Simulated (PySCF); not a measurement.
**HBr: electronic structure in real space**

For HBr, the scripts below analyse its density (charges, bond critical points, surface potential), see where an electron leaves and enters and measure its response to a uniform field.

The runs use PySCF 2.14.0; levels as typed in each script, gas phase, geometry from GFN2-xTB.

**1. Starting geometry**

2 atoms, charge 0, spin multiplicity 1.

Bond lengths: Br1–H2 1.402 Å.

Geometry (Å):

```csv
atom,x (Å),y (Å),z (Å)
Br1,0.03893,0.00000,0.00000
H2,-1.36266,0.00000,0.00000
```

**2. Density, bond paths and surface potential (PBE/def2-tzvp)**

File input.py:

```python
import numpy as np
from pyscf import gto, scf, dft
from pyscf.scf import atom_ks, atom_hf
from scipy.linalg import block_diag

def solve(mol, dm0=None, hcore=None):
    mf = (dft.UKS if mol.spin else dft.RKS)(mol, xc='pbe')
    mf.grids.level = 3
    mf = mf.density_fit(auxbasis='def2-universal-jkfit')
    mf.conv_tol, mf.max_cycle = 1e-8, 80
    if hcore is not None:
        mf.get_hcore = lambda *args: hcore
    mf.kernel(dm0)
    if not mf.converged:
        mf = mf.newton().run(mf.mo_coeff, mf.mo_occ, max_cycle=30)
    assert mf.converged, 'SCF not converged'
    return mf

mol = gto.M(atom='''
Br     0.03893     0.00000     0.00000
H     -1.36266     0.00000     0.00000
''', basis='def2-tzvp', charge=0, spin=0, verbose=4)
mf = solve(mol)
mf.analyze()
# spherically averaged free atoms, for the promolecule
atm = atom_ks.get_atm_nrks(mol, xc='pbe')
pro = block_diag(*[(atm[a[0]][2] * atm[a[0]][3]) @ atm[a[0]][2].T for a in mol._atom])
np.savez('result.npz', e=mf.e_tot, c=mf.mo_coeff, occ=mf.mo_occ, eps=mf.mo_energy, pro=pro, dip=mf.dip_moment(verbose=0), s2=mf.spin_square()[0])
```

Run with:

```sh
$ OMP_NUM_THREADS=1 python input.py
```

**4. Removing and adding an electron (PBE/def2-tzvp)**

File input.py:

```python
import numpy as np
from pyscf import gto, scf, dft
from pyscf.scf import atom_ks, atom_hf
from scipy.linalg import block_diag

def solve(mol, dm0=None, hcore=None):
    mf = (dft.UKS if mol.spin else dft.RKS)(mol, xc='pbe')
    mf.grids.level = 3
    mf = mf.density_fit(auxbasis='def2-universal-jkfit')
    mf.conv_tol, mf.max_cycle = 1e-8, 80
    if hcore is not None:
        mf.get_hcore = lambda *args: hcore
    mf.kernel(dm0)
    if not mf.converged:
        mf = mf.newton().run(mf.mo_coeff, mf.mo_occ, max_cycle=30)
    assert mf.converged, 'SCF not converged'
    return mf

mol = gto.M(atom='''
Br     0.03893     0.00000     0.00000
H     -1.36266     0.00000     0.00000
''', basis='def2-tzvp', charge=0, spin=0, verbose=4)
mf = solve(mol)
out = dict(e0=mf.e_tot, dm0=mf.make_rdm1(), c=mf.mo_coeff, occ=mf.mo_occ, eps=mf.mo_energy)
for name, dq, spin in [('cation', 1, 1)]:
    ion = mol.copy().set(charge=mol.charge + dq, spin=spin).build()
    mi = solve(ion)
    if spin and dq > 0 and mol.nao < 130:
        c, _, stable, _ = mi.stability(return_status=True)
        if not stable:
            mi = solve(ion, mi.make_rdm1(c, mi.mo_occ))
    print(name, 'vertical energy change / eV', (mi.e_tot - mf.e_tot) * 27.211386)
    out.update({'e_' + name: mi.e_tot, 'dm_' + name: mi.make_rdm1(), 's2_' + name: mi.spin_square()[0], 'eps_' + name: mi.mo_energy, 'occ_' + name: mi.mo_occ})
# spherically averaged free atoms, for the promolecule
atm = atom_ks.get_atm_nrks(mol, xc='pbe')
pro = block_diag(*[(atm[a[0]][2] * atm[a[0]][3]) @ atm[a[0]][2].T for a in mol._atom])
np.savez('result.npz', pro=pro, **out)
```

**5. Response to an electric field (PBE/def2-tzvp)**

File input.py:

```python
import numpy as np
from pyscf import gto, scf, dft
from pyscf.scf import atom_ks, atom_hf
from scipy.linalg import block_diag

def solve(mol, dm0=None, hcore=None):
    mf = (dft.UKS if mol.spin else dft.RKS)(mol, xc='pbe')
    mf.grids.level = 3
    mf = mf.density_fit(auxbasis='def2-universal-jkfit')
    mf.conv_tol, mf.max_cycle = 1e-8, 80
    if hcore is not None:
        mf.get_hcore = lambda *args: hcore
    mf.kernel(dm0)
    if not mf.converged:
        mf = mf.newton().run(mf.mo_coeff, mf.mo_occ, max_cycle=30)
    assert mf.converged, 'SCF not converged'
    return mf

mol = gto.M(atom='''
Br     0.03893     0.00000     0.00000
H     -1.36266     0.00000     0.00000
''', basis='def2-tzvp', charge=0, spin=0, verbose=4)
field = np.array([0.004, 0.0, 0.0])  # atomic units
mol.set_common_orig(mol.atom_charges() @ mol.atom_coords() / mol.atom_charges().sum())
mf = solve(mol)
out = dict(dm0=mf.make_rdm1(), d0=mf.dip_moment(unit='AU'), e0=mf.e_tot)
for name, sign in (('p', 1), ('m', -1)):
    h = mf.get_hcore() + sign * np.einsum('x,xij->ij', field, mol.intor('int1e_r'))
    mi = solve(mol, mf.make_rdm1(), h)
    out.update({'dm' + name: mi.make_rdm1(), 'd' + name: mi.dip_moment(unit='AU'), 'e' + name: mi.e_tot})
# spherically averaged free atoms, for the promolecule
atm = atom_ks.get_atm_nrks(mol, xc='pbe')
pro = block_diag(*[(atm[a[0]][2] * atm[a[0]][3]) @ atm[a[0]][2].T for a in mol._atom])
np.savez('result.npz', pro=pro, **out)
```

(Steps that only read results are left out.)

Before running it: what results should come out? Wanted: dipole moment; HOMO, LUMO; polarisability along the field.

**Answer**, as computed:

| quantity | value |
| --- | --- |
| dipole moment (PBE/def2-tzvp) | 0.90 D |
| HOMO, LUMO (PBE/def2-tzvp) | -7.42, -0.99 eV |
| polarisability along the field (PBE/def2-tzvp) | 21.8 bohr³ |

At PBE/def2-tzvp: The highest Hirshfeld charge is on H2 (+0.09 e), the lowest on Br1 (−0.09 e). Measured dipole moment of BrH: 0.827 D (NIST CCCBDB Release 22 (SRD 101), experimental dipoles). This calculation gives 0.90 D (+0.07 D). 2 values of this kind are on record in papers (0.827 to 0.8272 D); this one was drawn at random among those near their median. The geometry is from GFN2-xTB, and vibration is left out. The geometry was not optimised at these levels.

**Sources of the measured values.**

Compiled equilibrium bond lengths of gaseous HBr are 0.1414 nm from spectroscopy [12] and 1.4145 Å from microwave spectroscopy [14]; a bond length of 1.41 Å is also tabulated [13]. Rotational constants were obtained from infrared line positions of the gas in an absorption cell, with a grating spectrometer that fully separated the lines of the two bromine isotopes [8]. For H⁷⁹Br, B₀ is 8.3516 ± 0.0001 cm⁻¹ and B₁ is 8.1190 ± 0.0001 cm⁻¹; for H⁸¹Br they are 8.3490 ± 0.0002 and 8.1165 ± 0.0002 cm⁻¹ [8]. The derived equilibrium constant of H⁷⁹Br, Bₑ = 8.4678 ± 0.0001 cm⁻¹ [8], is the one that corresponds to a calculated minimum-energy geometry. A compiled B of 8.46 cm⁻¹ [7] lies close to this equilibrium constant and well above B₀. The same infrared study places the fundamental of H⁷⁹Br at 2558.939 ± 0.001 cm⁻¹, and the first overtone at 5027.378 cm⁻¹ for H⁷⁹Br and 5026.636 cm⁻¹ for H⁸¹Br [8]. It also quotes a third overtone of H⁷⁹Br at 9694.495 cm⁻¹ from earlier photographic work [8]. Anharmonic analysis of the band centres gives a harmonic frequency ωₑ of 2649.855 cm⁻¹ for H⁷⁹Br [8]. Anharmonicity thus lowers the fundamental by about 91 cm⁻¹, and a harmonic calculation belongs beside ωₑ. Of the compiled stretching frequencies, 2558 cm⁻¹ for the vapour [18] matches the fundamental and 2650 cm⁻¹ [12] the harmonic value.

The compiled dissociation energies are 87.5 kcal/mol at 298 K [1], 87 kcal/mol [3] and 362 kJ/mol [2], which agree to within about 4 kJ/mol. A static well depth computed without spin-orbit coupling lies higher than the dissociation energy at absolute zero for two reasons: the zero-point energy of the molecule takes away about 16 kJ/mol, and the spin-orbit stabilisation of the free bromine atom about 15 kJ/mol more. At 298 K, thermal enthalpy restores about 4 kJ/mol. The enthalpy of formation of the gas from the elements is compiled as −36.2 kJ/mol [4, 5] and as −8.66 kcal/mol [6], the same value in different units; at 298 K the reference state of bromine is the liquid, so a calculation that starts from gaseous Br₂ must also include its vaporisation. The permanent dipole moment is compiled as 2.74 × 10⁻³⁰ C m [9], 0.82 D [10] and 0.827 D [11], which agree to about one per cent. Mean polarisability volumes are 3.49 Å³ from molar refraction [16], 3.58 × 10⁻²⁴ cm³ in an older compilation [15] and 3.61 × 10⁻²⁴ cm³ [17]; 1 Å³ equals 10⁻²⁴ cm³, so these values span 0.12 Å³. For the deuterated molecule DBr, the magnitude of the ⁷⁹Br nuclear quadrupole coupling is compiled as 533 MHz [19]. Comparison with a computed electric field gradient also requires the quadrupole moment of the ⁷⁹Br nucleus.

Sources

[1] a printed reference work, on bond dissociation energies of gaseous molecules
[2] a printed reference work, on chemical bonds, bond energies and intermolecular forces
[3] a printed reference work, on electronegativity, bond polarity and oxidation numbers
[4] a printed reference work, on thermochemical and physical properties of inorganic compounds
[5] a printed reference work, on standard thermodynamic data of elements and compounds
[6] a printed reference work, on heats and free energies of formation of compounds
[7] a printed reference work, on rotational energy levels and spectroscopy of linear molecules
[8] "Infrared Spectrum of Hydrobromic Aid" (1960, doi:10.6028/jres.064A.039)
[9] a printed reference work, on preparation and properties of halogens and hydrogen halides
[10] a printed reference work, on bond lengths and dipole moments of small molecules
[11] a printed reference work, on permittivity and dipole moments of gases
[12] a printed reference work, on molecular spectroscopy data for small molecules
[13] a printed reference work, on bond energies and bond lengths of simple molecules
[14] a printed reference work, on bond lengths and angles of gas-phase inorganic molecules
[15] a printed reference work, on heats of formation and intermolecular forces of molecules
[16] a printed reference work, on dipole moments and polarizabilities of small molecules
[17] a printed reference work, on molecular dipole moments, polarizabilities and electron affinities
[18] a printed reference work, on XH stretching frequencies of simple hydrides
[19] a printed reference work, on nuclear quadrupole coupling in diatomic halides

NIST CCCBDB Release 22 (SRD 101), experimental dipoles reports, for the gas of BrH: dipole moment 0.827 D.

Timing: 3 timed runs behind this (inputs of 2 atoms) took 2.3 to 7.4 s of wall time each, on one thread of Intel Xeon 6975P-C (Granite Rapids). The hosts were shared with other jobs, which can slow a run.
